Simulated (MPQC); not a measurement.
# HF/cc-pVDZ run of CO (carbon monoxide)

Aim: a single-point energy of CO (carbon monoxide). 

Program for the calculation: MPQC 2.3.1.

6 further runs of the same task are left out: 6 set aside as unsound or not needed.

**Experimental background.**

The most precise values are for electronically excited states of the gas, and each belongs to one isotopologue and one vibrational level. Term energies are counted from the lowest rovibrational level of $X\,^1\Sigma^+$.

For $^{13}\mathrm{C}^{17}\mathrm{O}$, Fourier-transform emission and vacuum-ultraviolet absorption spectra place the $v=0$ levels of $A\,^1\Pi$, $B\,^1\Sigma^+$ and $C\,^1\Sigma^+$ at $64757.7221 \pm 0.0010$, $86917.1236 \pm 0.0014$ and $91918.9416 \pm 0.0017\ \mathrm{cm^{-1}}$, the errors being one standard deviation of the fit only [3]. The absolute accuracy of the $B$ and $C$ energies is no better than $0.04\ \mathrm{cm^{-1}}$. The energy of $A\,^1\Pi$ between potential minima lies roughly $300\ \mathrm{cm^{-1}}$ above its $v=0$ term value, because the zero-point energy falls on excitation.

For $^{12}\mathrm{C}^{16}\mathrm{O}$, absorption and laser data give $A\,^1\Pi$ levels at $67675.9408 \pm 0.0006$ ($v=2$), $69088.368 \pm 0.018$ ($v=3$) and $70465.956 \pm 0.007\ \mathrm{cm^{-1}}$ ($v=4$) [6]. The successive spacings, $1412.43$ and $1377.59\ \mathrm{cm^{-1}}$, test an anharmonic potential curve rather than a harmonic frequency.

All these $A\,^1\Pi$ energies are deperturbed: the mixing with neighbouring states has been removed in a fit. They therefore compare with a calculation of the uncoupled state, not directly with observed lines. The mixing matters, since $I\,^1\Sigma^-$ ($v=3$) lies at $67696.79 \pm 0.03\ \mathrm{cm^{-1}}$ [6], only $21\ \mathrm{cm^{-1}}$ above $A\,^1\Pi$ ($v=2$).

The rotational constants of $^{13}\mathrm{C}^{17}\mathrm{O}$ include $1.493035 \pm 0.000018$ and $1.472586 \pm 0.000016\ \mathrm{cm^{-1}}$ for deperturbed $A\,^1\Pi$ with $v=0$ and $1$, and $1.8132349 \pm 0.0000093$ and $1.8095821 \pm 0.0000082\ \mathrm{cm^{-1}}$ for the $v=0$ levels of $B\,^1\Sigma^+$ and $C\,^1\Sigma^+$ [3]. They are to be compared with calculated $B_v$, using the masses of this isotopologue, and not with $B_e$.

For $d\,^3\Delta$ ($v=4$) in $^{12}\mathrm{C}^{16}\mathrm{O}$, absorption by gas at 900 K gives a spin-orbit constant of $-16.52 \pm 0.01\ \mathrm{cm^{-1}}$ and a spin-spin constant of $1.15 \pm 0.03\ \mathrm{cm^{-1}}$, from a fit that held the $A\,^1\Pi$ term energies and rotational constants at earlier values [1]. Both are effective parameters of that fit.

Higher up, laser photodissociation of $^{13}\mathrm{C}^{16}\mathrm{O}$ in a supersonic beam gives a band head at $107201.3 \pm 1.5\ \mathrm{cm^{-1}}$ for the $(5p\sigma)\,^1\Sigma^+$ state and an $R(0)$ line at $107291.4 \pm 1.5\ \mathrm{cm^{-1}}$ for $(5p\pi)\,^1\Pi$, both with $v'=0$ [5]. Neither is a vertical excitation energy.

The thermochemical values come from reference works and serve as general checks. At 298 K they are a formation enthalpy of $-110.54\ \mathrm{kJ/mol}$ [2], a combustion enthalpy of $-283.0\ \mathrm{kJ}$ per mole of CO [8] and a dissociation enthalpy of $256.9\ \mathrm{kcal/mol}$ [4], which is not a well depth. The standard entropy is $197.6\ \mathrm{J/(mol\,K)}$ [7].

The stretching band at $2090\ \mathrm{cm^{-1}}$ belongs to $\mathrm{C}^{18}\mathrm{O}$ formed in an electron-irradiated $^{13}\mathrm{C}^{18}\mathrm{O}{:}\mathrm{CS_2}$ ice at 7 K [9]. It is an anharmonic fundamental of a molecule in a solid, and so only an approximate guide to the free one.

Sources

[1] "VUV-synchrotron absorption studies of N$_2$ and CO at 900 K" (2015, arXiv:1501.03195)
[2] a printed reference work, on heat capacity and heats of formation for combustion
[3] "Fourier-transform spectroscopy of $^{13}$C$^{17}$O and deperturbation analysis of the A$^1\Pi$ ($\nu$ = 0 - 3) levels" (2022, arXiv:2204.11466)
[4] a printed reference work, on bond dissociation energies of gaseous molecules
[5] "Strong and selective isotope effect in the vacuum ultraviolet photodissociation branching ratios of carbon monoxide" (2019, doi:10.1038/s41467-019-11086-z)
[6] "Spectroscopy and perturbation analysis of the CO A$^1\Pi-$X$^1\Sigma^+$ (2,0), (3,0) and (4,0) bands" (2015, arXiv:1510.02509)
[7] a printed reference work, on thermochemical and physical properties of inorganic compounds
[8] a printed reference work, on standard thermochemical data of inorganic and organic substances
[9] "Ice origins of OCS and chemistry of CS2-bearing ice mantles" (2024, arXiv:2410.07736)

This is context; the session makes no direct comparison.

### Step 1. The system as given

The species is CO (2 atoms), meant as a singlet with charge 0. SMILES: `[C-]#[O+]`. The coordinates come from a PBE0-D4/def2-TZVP relaxation.

Bond lengths: C1–O2 1.123 Å.

### Step 2. A single-point energy at HF/cc-pVDZ

input.in reads:

```
molecule<Molecule>: (
  symmetry = c1
  unit = angstrom
  { atoms geometry } = {
    C  [ 0.479900    -0.155100     0.247200 ]
    O  [ -0.479900     0.155100    -0.247200 ]
  }
)
basis<GaussianBasisSet>: (
  name = "cc-pVDZ"
  molecule = $:molecule
  basisdir = "."
  puream = yes
)
mpqc: (
  checkpoint = no
  savestate = no
  restart = no
  do_energy = yes
  do_gradient = no
  optimize = no
  mole<CLHF>: (
    molecule = $:molecule
    basis = $:basis
    total_charge = 0
    memory = 1000000000
    print_evals = yes
    print_npa = yes
    maxiter = 70
    value_accuracy = 1e-08
    guess_wavefunction<ExtendedHuckelWfn>: (
      molecule = $:molecule
      total_charge = 0
      multiplicity = 1
      basis<GaussianBasisSet>: (
        name = "STO-3G"
        molecule = $:molecule
      )
    )
  )
)
```

The basis set cc-pVDZ is read from a file made from the Basis Set Exchange's data (not shown).

Started as:

```bash
$ mpqc input.in > input.out
```

Standard output:

```text
MPQC: Massively Parallel Quantum Chemistry
                                   Version 2.3.1

  Using IntegralV3 by default for molecular integrals evaluation

  CLSCF::init: total charge = 0

  docc = [ 7 ]
  nbasis = 28

  Molecular formula CO

  The following keywords in "input.in" were ignored:
    mpqc:mole:guess_wavefunction:multiplicity

  MPQC options:
    matrixkit     = <ReplSCMatrixKit>
    restart       = no
    checkpoint    = no
    savestate     = no
    do_energy     = yes
    do_gradient   = no
    optimize      = no
    write_pdb     = no
    print_mole    = yes
    print_timings = yes

  SCF::compute: energy accuracy = 1.0000000e-08

  nuclear repulsion energy =   22.6117849311

  integral intermediate storage = 156243 bytes
  integral cache = 999837261 bytes
  Projecting guess wavefunction into the present basis set
      Using symmetric orthogonalization.
      n(basis):            10
      Maximum orthogonalization residual = 1.87174
      Minimum orthogonalization residual = 0.200387
      docc = [ 7]
      socc = [ 0]

      Projecting the guess density.

        The number of electrons in the guess density = 14
        Using symmetric orthogonalization.
        n(basis):            28
        Maximum orthogonalization residual = 3.6563
        Minimum orthogonalization residual = 0.0137815
        The number of electrons in the projected density = 13.9485

  Beginning iterations.  Basis is cc-pVDZ.
  iter     1 energy = -112.2789070726 delta = 2.76531e-01
  iter     2 energy = -112.7378979716 delta = 9.43929e-02
  iter     3 energy = -112.7490351709 delta = 2.12950e-02
  iter     4 energy = -112.7495903674 delta = 5.51893e-03
  iter     5 energy = -112.7496851576 delta = 1.37291e-03
  iter     6 energy = -112.7496880580 delta = 2.83868e-04
  iter     7 energy = -112.7496881152 delta = 3.96392e-05
  iter     8 energy = -112.7496881186 delta = 1.00244e-05
  iter     9 energy = -112.7496881188 delta = 2.82801e-06
  iter    10 energy = -112.7496881188 delta = 6.26861e-07
  iter    11 energy = -112.7496881188 delta = 7.61789e-08

  A
        1  -20.66920    2.00000
        2  -11.36463    2.00000
        3   -1.52634    2.00000
        4   -0.80256    2.00000
        5   -0.63654    2.00000
        6   -0.63654    2.00000
        7   -0.54823    2.00000
        8    0.15666    0.00000
        9    0.15666    0.00000
       10    0.38291    0.00000
       11    0.67240    0.00000
       12    0.67240    0.00000
       13    0.72702    0.00000
       14    1.02317    0.00000
       15    1.06449    0.00000
       16    1.22356    0.00000
       17    1.22356    0.00000
       18    1.34436    0.00000
       19    1.34436    0.00000
       20    1.56244    0.00000
       21    1.56244    0.00000
       22    1.93918    0.00000
       23    2.35340    0.00000
       24    2.93778    0.00000
       25    2.93778    0.00000
       26    3.43118    0.00000
       27    3.43118    0.00000
       28    3.87893    0.00000

  HOMO is     7   A =  -0.548227
  LUMO is     8   A =   0.156662

  total scf energy = -112.7496881188
Value of the MolecularEnergy: -112.7496881188

  Function Parameters:
    value_accuracy    = 8.146706e-09 (1.000000e-08) (computed)
    gradient_accuracy = 0.000000e+00 (1.000000e-06)
    hessian_accuracy  = 0.000000e+00 (1.000000e-04)

  Molecule:
    Molecular formula: CO
    molecule<Molecule>: (
      symmetry = c1
      unit = "angstrom"
      {  n atoms                        geometry                     }={
         1     C [    0.4799000000    -0.1551000000     0.2472000000]
         2     O [   -0.4799000000     0.1551000000    -0.2472000000]
      }
    )
    Atomic Masses:
       12.00000   15.99491

  Electronic basis:
    GaussianBasisSet:
      nbasis = 28
      nshell = 10
      nprim  = 32
      name = "cc-pVDZ"
  Natural Population Analysis:
     n   atom    charge     ne(S)     ne(P)     ne(D)
      1    C    0.605490  3.652068  1.724939  0.017503
      2    O   -0.605490  3.732254  4.853095  0.020141

  SCF Parameters:
    maxiter = 70
    density_reset_frequency = 10
    level_shift = 0.000000

  CLSCF Parameters:
    charge = 0
    ndocc = 7
    docc = [ 7 ]

                          CPU Wall
mpqc:                    0.23 0.23
  NAO:                   0.00 0.00
  calc:                  0.21 0.21
    vector:              0.21 0.21
      density:           0.00 0.00
      evals:             0.00 0.00
      extrap:            0.00 0.00
      fock:              0.19 0.19
        accum:           0.00 0.00
        ao_gmat:         0.19 0.19
        init pmax:       0.00 0.00
        local data:      0.00 0.00
        setup:           0.00 0.00
        sum:             0.00 0.00
        symm:            0.00 0.00
  input:                 0.01 0.01
```

It took 0.32 s on 1 thread of Arm Neoverse N1, shared host.

### Step 3. Summary of results

At HF/cc-pVDZ:

| quantity | value |
| --- | --- |
| total energy | -112.74969 Eh |
| HOMO energy | -14.92 eV |
| LUMO energy | 4.26 eV |
| HOMO–LUMO gap | 19.18 eV |
